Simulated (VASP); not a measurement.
# InP (F-43m) in VASP: a series of runs, part 7 of 8

VASP 6.6.1. Earlier steps stand in the parts before.

## 90. Equation of state, PBE, 24.41 Å³/atom

The input, INCAR:

```
ADDGRID = F
ALGO = Normal
EDIFF = 1E-7
ENCUT = 1100
GGA = PE
ISIF = 2
ISMEAR = 0
LASPH = T
LCHARG = F
LREAL = F
LWAVE = F
NELM = 100
PREC = Accurate
SIGMA = 0.05
```

The input, KPOINTS:

```
k-points
0
Gamma
  6 6 6
```

The input, POSCAR:

```
InP
1.0
    0.0000000000      2.9008969659      2.9008969659
    2.9008969659      0.0000000000      2.9008969659
    2.9008969659      2.9008969659      0.0000000000
In P
1 1
Direct
    0.0000000000      0.0000000000      0.0000000000
    0.7500000000      0.7500000000      0.7500000000
```

Potentials or basis: VASP PAW PBE potentials, release 64 (In_d, P_h).

On the command line:

```console
$ cat potpaw_PBE.64/In_d/POTCAR potpaw_PBE.64/P_h/POTCAR > POTCAR
$ mpirun -np 1 vasp_std > vasp.out
```

Wall time 27 s (1 thread of Intel Xeon Platinum 8488C (Sapphire Rapids), shared host); peak memory 0.31 GiB.

The run converged, but some of its settings lie outside the range that counts as converged, so its numbers aren't taken as properties of the crystal.

Results:

```yaml
Free_energy: -8.3292 eV
Pressure: 5.8 GPa
Band_gap_on_the_k_mesh: 0.88 eV, direct
```

Caveat: spin-orbit coupling is left out, which moves the levels of the heavy elements.

## 91. Equation of state, PBE, 25.92 Å³/atom

INCAR is that of step 90.

KPOINTS is that of step 90.

The input, POSCAR:

```
InP
1.0
    0.0000000000      2.9595167386      2.9595167386
    2.9595167386      0.0000000000      2.9595167386
    2.9595167386      2.9595167386      0.0000000000
In P
1 1
Direct
    0.0000000000      0.0000000000      0.0000000000
    0.7500000000      0.7500000000      0.7500000000
```

On the command line:

```console
$ cat potpaw_PBE.64/In_d/POTCAR potpaw_PBE.64/P_h/POTCAR > POTCAR
$ mpirun -np 1 vasp_std > vasp.out
```

Run time: 27 s. Hardware: 1 thread of Intel Xeon Platinum 8488C (Sapphire Rapids), shared host; peak memory 0.32 GiB.

These settings aren't checked as converged: the numbers below hold their error.

What came out:

```
Free energy            : -8.3931 eV
Pressure               : 1.3 GPa
Band gap on the k mesh : 0.55 eV, direct
```

Caveat: spin-orbit coupling is left out, which moves the levels of the heavy elements.

## 92. Equation of state, PBE, 24.41 Å³/atom

INCAR, as its differences from that of step 91:

```diff
@@ -3,3 +3,3 @@
 EDIFF = 1E-7
-ENCUT = 1100
+ENCUT = 400
 GGA = PE
```

The input, KPOINTS:

```
k-points
0
Gamma
  10 10 10
```

The input, POSCAR:

```
InP
1.0
    0.0000000000      2.9008969659      2.9008969659
    2.9008969659      0.0000000000      2.9008969659
    2.9008969659      2.9008969659      0.0000000000
In P
1 1
Direct
    0.0000000000      0.0000000000      0.0000000000
    0.7500000000      0.7500000000      0.7500000000
```

On the command line:

```console
$ cat potpaw_PBE.64/In_d/POTCAR potpaw_PBE.64/P_h/POTCAR > POTCAR
$ mpirun -np 1 vasp_std > vasp.out
```

It took 13 s on 1 thread of Intel Xeon Platinum 8488C (Sapphire Rapids), shared host; peak memory 0.15 GiB.

These settings aren't checked as converged: the numbers below hold their error.

What came out:

| Item | Value |
| --- | --- |
| Free energy | -8.3391 eV |
| Band gap on the k mesh | 0.88 eV, direct |

Caveat: the cutoff is under 1.25 times the usual one of these potentials, so pressure, stress and relaxed cells hold a basis-set (Pulay) error; spin-orbit coupling is left out, which moves the levels of the heavy elements.

## 93. Equation of state, PBE, 25.92 Å³/atom

INCAR is that of step 92.

KPOINTS is that of step 92.

The input, POSCAR:

```
InP
1.0
    0.0000000000      2.9595167386      2.9595167386
    2.9595167386      0.0000000000      2.9595167386
    2.9595167386      2.9595167386      0.0000000000
In P
1 1
Direct
    0.0000000000      0.0000000000      0.0000000000
    0.7500000000      0.7500000000      0.7500000000
```

Potentials or basis: VASP PAW PBE potentials, release 64 (In_d, P_h).

On the command line:

```console
$ cat potpaw_PBE.64/In_d/POTCAR potpaw_PBE.64/P_h/POTCAR > POTCAR
$ mpirun -np 1 vasp_std > vasp.out
```

Run time: 13 s. Hardware: 1 thread of Intel Xeon Platinum 8488C (Sapphire Rapids), shared host; peak memory 0.16 GiB.

The run converged, but some of its settings lie outside the range that counts as converged, so its numbers aren't taken as properties of the crystal.

What came out:

| Item | Value |
| --- | --- |
| Free energy | -8.4036 eV |
| Band gap on the k mesh | 0.55 eV, direct |

Caveat: the cutoff is under 1.25 times the usual one of these potentials, so pressure, stress and relaxed cells hold a basis-set (Pulay) error; spin-orbit coupling is left out, which moves the levels of the heavy elements.

## 94. Equation of state, PBE, 24.41 Å³/atom

INCAR, as its differences from that of step 93:

```diff
@@ -3,3 +3,3 @@
 EDIFF = 1E-7
-ENCUT = 400
+ENCUT = 1400
 GGA = PE
```

The input, KPOINTS:

```
k-points
0
Gamma
  6 6 6
```

The input, POSCAR:

```
InP
1.0
    0.0000000000      2.9008969659      2.9008969659
    2.9008969659      0.0000000000      2.9008969659
    2.9008969659      2.9008969659      0.0000000000
In P
1 1
Direct
    0.0000000000      0.0000000000      0.0000000000
    0.7500000000      0.7500000000      0.7500000000
```

On the command line:

```console
$ cat potpaw_PBE.64/In_d/POTCAR potpaw_PBE.64/P_h/POTCAR > POTCAR
$ mpirun -np 1 vasp_std > vasp.out
```

Run time: 34 s. Hardware: 1 thread of Intel Xeon Platinum 8488C (Sapphire Rapids), shared host; peak memory 0.35 GiB.

These settings aren't checked as converged: the numbers below hold their error.

Results:

```
Free energy            : -8.3291 eV
Pressure               : 5.8 GPa
Band gap on the k mesh : 0.88 eV, direct
```

Caveat: spin-orbit coupling is left out, which moves the levels of the heavy elements.

## 95. Equation of state, PBE, 25.92 Å³/atom

INCAR is that of step 94.

KPOINTS is that of step 94.

The input, POSCAR:

```
InP
1.0
    0.0000000000      2.9595167386      2.9595167386
    2.9595167386      0.0000000000      2.9595167386
    2.9595167386      2.9595167386      0.0000000000
In P
1 1
Direct
    0.0000000000      0.0000000000      0.0000000000
    0.7500000000      0.7500000000      0.7500000000
```

On the command line:

```console
$ cat potpaw_PBE.64/In_d/POTCAR potpaw_PBE.64/P_h/POTCAR > POTCAR
$ mpirun -np 1 vasp_std > vasp.out
```

It took 46 s on 1 thread of Intel Xeon Platinum 8488C (Sapphire Rapids), shared host; peak memory 0.37 GiB.

These settings aren't checked as converged: the numbers below hold their error.

What came out:

| Item | Value |
| --- | --- |
| Free energy | -8.3930 eV |
| Pressure | 1.3 GPa |
| Band gap on the k mesh | 0.55 eV, direct |

Caveat: spin-orbit coupling is left out, which moves the levels of the heavy elements.

## 96. Equation of state, PBE, 24.41 Å³/atom

INCAR, as its differences from that of step 95:

```diff
@@ -3,3 +3,3 @@
 EDIFF = 1E-7
-ENCUT = 1400
+ENCUT = 600
 GGA = PE
```

The input, KPOINTS:

```
k-points
0
Gamma
  10 10 10
```

The input, POSCAR:

```
InP
1.0
    0.0000000000      2.9008969659      2.9008969659
    2.9008969659      0.0000000000      2.9008969659
    2.9008969659      2.9008969659      0.0000000000
In P
1 1
Direct
    0.0000000000      0.0000000000      0.0000000000
    0.7500000000      0.7500000000      0.7500000000
```

Potentials or basis: VASP PAW PBE potentials, release 64 (In_d, P_h).

On the command line:

```console
$ cat potpaw_PBE.64/In_d/POTCAR potpaw_PBE.64/P_h/POTCAR > POTCAR
$ mpirun -np 1 vasp_std > vasp.out
```

Wall time 23 s (1 thread of Intel Xeon Platinum 8488C (Sapphire Rapids), shared host); peak memory 0.21 GiB.

These settings aren't checked as converged: the numbers below hold their error.

Results:

```yaml
Free_energy: -8.3415 eV
Pressure: 5.7 GPa
Band_gap_on_the_k_mesh: 0.88 eV, direct
```

Caveat: spin-orbit coupling is left out, which moves the levels of the heavy elements.

## 97. Equation of state, PBE, 25.92 Å³/atom

INCAR is that of step 96.

KPOINTS is that of step 96.

The input, POSCAR:

```
InP
1.0
    0.0000000000      2.9595167386      2.9595167386
    2.9595167386      0.0000000000      2.9595167386
    2.9595167386      2.9595167386      0.0000000000
In P
1 1
Direct
    0.0000000000      0.0000000000      0.0000000000
    0.7500000000      0.7500000000      0.7500000000
```

On the command line:

```console
$ cat potpaw_PBE.64/In_d/POTCAR potpaw_PBE.64/P_h/POTCAR > POTCAR
$ mpirun -np 1 vasp_std > vasp.out
```

Wall time 23 s (1 thread of Intel Xeon Platinum 8488C (Sapphire Rapids), shared host); peak memory 0.22 GiB.

The run converged, but some of its settings lie outside the range that counts as converged, so its numbers aren't taken as properties of the crystal.

What came out:

```
Free energy            : -8.4056 eV
Pressure               : 1.3 GPa
Band gap on the k mesh : 0.55 eV, direct
```

Caveat: spin-orbit coupling is left out, which moves the levels of the heavy elements.

## 98. Equation of state, PBE, 24.41 Å³/atom

INCAR, as its differences from that of step 97:

```diff
@@ -3,3 +3,3 @@
 EDIFF = 1E-7
-ENCUT = 600
+ENCUT = 700
 GGA = PE
```

KPOINTS is that of step 97.

The input, POSCAR:

```
InP
1.0
    0.0000000000      2.9008969659      2.9008969659
    2.9008969659      0.0000000000      2.9008969659
    2.9008969659      2.9008969659      0.0000000000
In P
1 1
Direct
    0.0000000000      0.0000000000      0.0000000000
    0.7500000000      0.7500000000      0.7500000000
```

On the command line:

```console
$ cat potpaw_PBE.64/In_d/POTCAR potpaw_PBE.64/P_h/POTCAR > POTCAR
$ mpirun -np 1 vasp_std > vasp.out
```

It took 24 s on 1 thread of Intel Xeon Platinum 8488C (Sapphire Rapids), shared host; peak memory 0.22 GiB.

These settings aren't checked as converged: the numbers below hold their error.

What came out:

```yaml
Free_energy: -8.3417 eV
Pressure: 5.8 GPa
Band_gap_on_the_k_mesh: 0.88 eV, direct
```

Caveat: spin-orbit coupling is left out, which moves the levels of the heavy elements.

## 99. Equation of state, PBE, 25.92 Å³/atom

INCAR is that of step 98.

KPOINTS is that of step 98.

The input, POSCAR:

```
InP
1.0
    0.0000000000      2.9595167386      2.9595167386
    2.9595167386      0.0000000000      2.9595167386
    2.9595167386      2.9595167386      0.0000000000
In P
1 1
Direct
    0.0000000000      0.0000000000      0.0000000000
    0.7500000000      0.7500000000      0.7500000000
```

Potentials or basis: VASP PAW PBE potentials, release 64 (In_d, P_h).

On the command line:

```console
$ cat potpaw_PBE.64/In_d/POTCAR potpaw_PBE.64/P_h/POTCAR > POTCAR
$ mpirun -np 1 vasp_std > vasp.out
```

Wall time 25 s (1 thread of Intel Xeon Platinum 8488C (Sapphire Rapids), shared host); peak memory 0.22 GiB.

These settings aren't checked as converged: the numbers below hold their error.

What came out:

```
Free energy            : -8.4057 eV
Pressure               : 1.3 GPa
Band gap on the k mesh : 0.55 eV, direct
```

Caveat: spin-orbit coupling is left out, which moves the levels of the heavy elements.

## 100. Equation of state, PBE, 24.41 Å³/atom

INCAR, as its differences from that of step 99:

```diff
@@ -3,3 +3,3 @@
 EDIFF = 1E-7
-ENCUT = 700
+ENCUT = 800
 GGA = PE
```

KPOINTS is that of step 99.

The input, POSCAR:

```
InP
1.0
    0.0000000000      2.9008969659      2.9008969659
    2.9008969659      0.0000000000      2.9008969659
    2.9008969659      2.9008969659      0.0000000000
In P
1 1
Direct
    0.0000000000      0.0000000000      0.0000000000
    0.7500000000      0.7500000000      0.7500000000
```

On the command line:

```console
$ cat potpaw_PBE.64/In_d/POTCAR potpaw_PBE.64/P_h/POTCAR > POTCAR
$ mpirun -np 1 vasp_std > vasp.out
```

It took 44 s on 1 thread of Intel Xeon Platinum 8488C (Sapphire Rapids), shared host; peak memory 0.25 GiB.

These settings aren't checked as converged: the numbers below hold their error.

Results:

```yaml
Free_energy: -8.3415 eV
Pressure: 5.8 GPa
Band_gap_on_the_k_mesh: 0.88 eV, direct
```

Caveat: spin-orbit coupling is left out, which moves the levels of the heavy elements.

## 101. Equation of state, PBE, 25.92 Å³/atom

INCAR is that of step 100.

KPOINTS is that of step 100.

The input, POSCAR:

```
InP
1.0
    0.0000000000      2.9595167386      2.9595167386
    2.9595167386      0.0000000000      2.9595167386
    2.9595167386      2.9595167386      0.0000000000
In P
1 1
Direct
    0.0000000000      0.0000000000      0.0000000000
    0.7500000000      0.7500000000      0.7500000000
```

On the command line:

```console
$ cat potpaw_PBE.64/In_d/POTCAR potpaw_PBE.64/P_h/POTCAR > POTCAR
$ mpirun -np 1 vasp_std > vasp.out
```

Wall time 44 s (1 thread of Intel Xeon Platinum 8488C (Sapphire Rapids), shared host); peak memory 0.27 GiB.

The run converged, but some of its settings lie outside the range that counts as converged, so its numbers aren't taken as properties of the crystal.

Results:

```yaml
Free_energy: -8.4056 eV
Pressure: 1.3 GPa
Band_gap_on_the_k_mesh: 0.55 eV, direct
```

Caveat: spin-orbit coupling is left out, which moves the levels of the heavy elements.

## 102. Equation of state, PBE, 24.41 Å³/atom

INCAR, as its differences from that of step 101:

```diff
@@ -6,3 +6,3 @@
 ISIF = 2
-ISMEAR = 0
+ISMEAR = -5
 LASPH = T
```

KPOINTS is that of step 101.

The input, POSCAR:

```
InP
1.0
    0.0000000000      2.9008969659      2.9008969659
    2.9008969659      0.0000000000      2.9008969659
    2.9008969659      2.9008969659      0.0000000000
In P
1 1
Direct
    0.0000000000      0.0000000000      0.0000000000
    0.7500000000      0.7500000000      0.7500000000
```

Potentials or basis: VASP PAW PBE potentials, release 64 (In_d, P_h).

On the command line:

```console
$ cat potpaw_PBE.64/In_d/POTCAR potpaw_PBE.64/P_h/POTCAR > POTCAR
$ mpirun -np 1 vasp_std > vasp.out
```

It took 43 s on 1 thread of Intel Xeon Platinum 8488C (Sapphire Rapids), shared host; peak memory 0.26 GiB.

The run converged, but some of its settings lie outside the range that counts as converged, so its numbers aren't taken as properties of the crystal.

What came out:

```yaml
Free_energy: -8.3415 eV
Pressure: 5.8 GPa
Band_gap_on_the_k_mesh: 0.88 eV, direct
```

Caveat: spin-orbit coupling is left out, which moves the levels of the heavy elements.

## 103. Equation of state, PBE, 25.92 Å³/atom

INCAR is that of step 102.

KPOINTS is that of step 102.

The input, POSCAR:

```
InP
1.0
    0.0000000000      2.9595167386      2.9595167386
    2.9595167386      0.0000000000      2.9595167386
    2.9595167386      2.9595167386      0.0000000000
In P
1 1
Direct
    0.0000000000      0.0000000000      0.0000000000
    0.7500000000      0.7500000000      0.7500000000
```

On the command line:

```console
$ cat potpaw_PBE.64/In_d/POTCAR potpaw_PBE.64/P_h/POTCAR > POTCAR
$ mpirun -np 1 vasp_std > vasp.out
```

Run time: 43 s. Hardware: 1 thread of Intel Xeon Platinum 8488C (Sapphire Rapids), shared host; peak memory 0.26 GiB.

These settings aren't checked as converged: the numbers below hold their error.

Results:

```yaml
Free_energy: -8.4056 eV
Pressure: 1.3 GPa
Band_gap_on_the_k_mesh: 0.55 eV, direct
```

Caveat: spin-orbit coupling is left out, which moves the levels of the heavy elements.

## 104. Equation of state, PBE, 24.41 Å³/atom

The input, INCAR:

```
ADDGRID = F
ALGO = Normal
EDIFF = 1E-7
ENCUT = 900
GGA = PE
ISIF = 2
ISMEAR = 0
LASPH = T
LCHARG = F
LREAL = F
LWAVE = F
NELM = 100
PREC = Low
SIGMA = 0.05
```

KPOINTS is that of step 103.

The input, POSCAR:

```
InP
1.0
    0.0000000000      2.9008969659      2.9008969659
    2.9008969659      0.0000000000      2.9008969659
    2.9008969659      2.9008969659      0.0000000000
In P
1 1
Direct
    0.0000000000      0.0000000000      0.0000000000
    0.7500000000      0.7500000000      0.7500000000
```

On the command line:

```console
$ cat potpaw_PBE.64/In_d/POTCAR potpaw_PBE.64/P_h/POTCAR > POTCAR
$ mpirun -np 1 vasp_std > vasp.out
```

It took 22 s on 1 thread of Intel Xeon Platinum 8488C (Sapphire Rapids), shared host; peak memory 0.18 GiB.

These settings aren't checked as converged: the numbers below hold their error.

Results:

| Quantity | Value |
| --- | --- |
| Free energy | -8.3417 eV |
| Pressure | 5.8 GPa |
| Band gap on the k mesh | 0.88 eV, direct |

Caveat: spin-orbit coupling is left out, which moves the levels of the heavy elements.

## 105. Equation of state, PBE, 25.92 Å³/atom

INCAR is that of step 104.

KPOINTS is that of step 104.

The input, POSCAR:

```
InP
1.0
    0.0000000000      2.9595167386      2.9595167386
    2.9595167386      0.0000000000      2.9595167386
    2.9595167386      2.9595167386      0.0000000000
In P
1 1
Direct
    0.0000000000      0.0000000000      0.0000000000
    0.7500000000      0.7500000000      0.7500000000
```

Potentials or basis: VASP PAW PBE potentials, release 64 (In_d, P_h).

On the command line:

```console
$ cat potpaw_PBE.64/In_d/POTCAR potpaw_PBE.64/P_h/POTCAR > POTCAR
$ mpirun -np 1 vasp_std > vasp.out
```

Wall time 21 s (1 thread of Intel Xeon Platinum 8488C (Sapphire Rapids), shared host); peak memory 0.18 GiB.

These settings aren't checked as converged: the numbers below hold their error.

Results:

| Quantity | Value |
| --- | --- |
| Free energy | -8.4059 eV |
| Pressure | 1.3 GPa |
| Band gap on the k mesh | 0.55 eV, direct |

Caveat: spin-orbit coupling is left out, which moves the levels of the heavy elements.

## 106. Equation of state, PBE, 24.41 Å³/atom

INCAR, as its differences from that of step 105:

```diff
@@ -12,3 +12,3 @@
 NELM = 100
-PREC = Low
+PREC = Normal
 SIGMA = 0.05
```

KPOINTS is that of step 105.

The input, POSCAR:

```
InP
1.0
    0.0000000000      2.9008969659      2.9008969659
    2.9008969659      0.0000000000      2.9008969659
    2.9008969659      2.9008969659      0.0000000000
In P
1 1
Direct
    0.0000000000      0.0000000000      0.0000000000
    0.7500000000      0.7500000000      0.7500000000
```

On the command line:

```console
$ cat potpaw_PBE.64/In_d/POTCAR potpaw_PBE.64/P_h/POTCAR > POTCAR
$ mpirun -np 1 vasp_std > vasp.out
```

It took 26 s on 1 thread of Intel Xeon Platinum 8488C (Sapphire Rapids), shared host; peak memory 0.21 GiB.

The run converged, but some of its settings lie outside the range that counts as converged, so its numbers aren't taken as properties of the crystal.

Results:

| Quantity | Value |
| --- | --- |
| Free energy | -8.3415 eV |
| Pressure | 5.8 GPa |
| Band gap on the k mesh | 0.88 eV, direct |

Caveat: spin-orbit coupling is left out, which moves the levels of the heavy elements.

## 107. Equation of state, PBE, 25.92 Å³/atom

INCAR is that of step 106.

KPOINTS is that of step 106.

The input, POSCAR:

```
InP
1.0
    0.0000000000      2.9595167386      2.9595167386
    2.9595167386      0.0000000000      2.9595167386
    2.9595167386      2.9595167386      0.0000000000
In P
1 1
Direct
    0.0000000000      0.0000000000      0.0000000000
    0.7500000000      0.7500000000      0.7500000000
```

On the command line:

```console
$ cat potpaw_PBE.64/In_d/POTCAR potpaw_PBE.64/P_h/POTCAR > POTCAR
$ mpirun -np 1 vasp_std > vasp.out
```

It took 23 s on 1 thread of Intel Xeon Platinum 8488C (Sapphire Rapids), shared host; peak memory 0.22 GiB.

These settings aren't checked as converged: the numbers below hold their error.

Results:

```yaml
Free_energy: -8.4056 eV
Pressure: 1.3 GPa
Band_gap_on_the_k_mesh: 0.55 eV, direct
```

Caveat: spin-orbit coupling is left out, which moves the levels of the heavy elements.

## 108. Equation of state, PBE, 24.41 Å³/atom

INCAR, as its differences from that of step 107:

```diff
@@ -9,6 +9,6 @@
 LCHARG = F
-LREAL = F
+LREAL = Auto
 LWAVE = F
 NELM = 100
-PREC = Normal
+PREC = Accurate
 SIGMA = 0.05
```

KPOINTS is that of step 107.

The input, POSCAR:

```
InP
1.0
    0.0000000000      2.9008969659      2.9008969659
    2.9008969659      0.0000000000      2.9008969659
    2.9008969659      2.9008969659      0.0000000000
In P
1 1
Direct
    0.0000000000      0.0000000000      0.0000000000
    0.7500000000      0.7500000000      0.7500000000
```

Potentials or basis: VASP PAW PBE potentials, release 64 (In_d, P_h).

On the command line:

```console
$ cat potpaw_PBE.64/In_d/POTCAR potpaw_PBE.64/P_h/POTCAR > POTCAR
$ mpirun -np 1 vasp_std > vasp.out
```

Run time: 61 s. Hardware: 1 thread of Intel Xeon Platinum 8488C (Sapphire Rapids), shared host; peak memory 0.24 GiB.

These settings aren't checked as converged: the numbers below hold their error.

Results:

```
Free energy            : -8.3428 eV
Pressure               : 5.7 GPa
Band gap on the k mesh : 0.88 eV, direct
```

Caveat: spin-orbit coupling is left out, which moves the levels of the heavy elements.

## 109. Equation of state, PBE, 25.92 Å³/atom

INCAR is that of step 108.

KPOINTS is that of step 108.

The input, POSCAR:

```
InP
1.0
    0.0000000000      2.9595167386      2.9595167386
    2.9595167386      0.0000000000      2.9595167386
    2.9595167386      2.9595167386      0.0000000000
In P
1 1
Direct
    0.0000000000      0.0000000000      0.0000000000
    0.7500000000      0.7500000000      0.7500000000
```

On the command line:

```console
$ cat potpaw_PBE.64/In_d/POTCAR potpaw_PBE.64/P_h/POTCAR > POTCAR
$ mpirun -np 1 vasp_std > vasp.out
```

Wall time 78 s (1 thread of Intel Xeon Platinum 8488C (Sapphire Rapids), shared host); peak memory 0.26 GiB.

These settings aren't checked as converged: the numbers below hold their error.

Results:

* Free energy: -8.4072 eV
* Pressure: 1.3 GPa
* Band gap on the k mesh: 0.55 eV, direct

Caveat: spin-orbit coupling is left out, which moves the levels of the heavy elements.

[end of part 7 of 8]
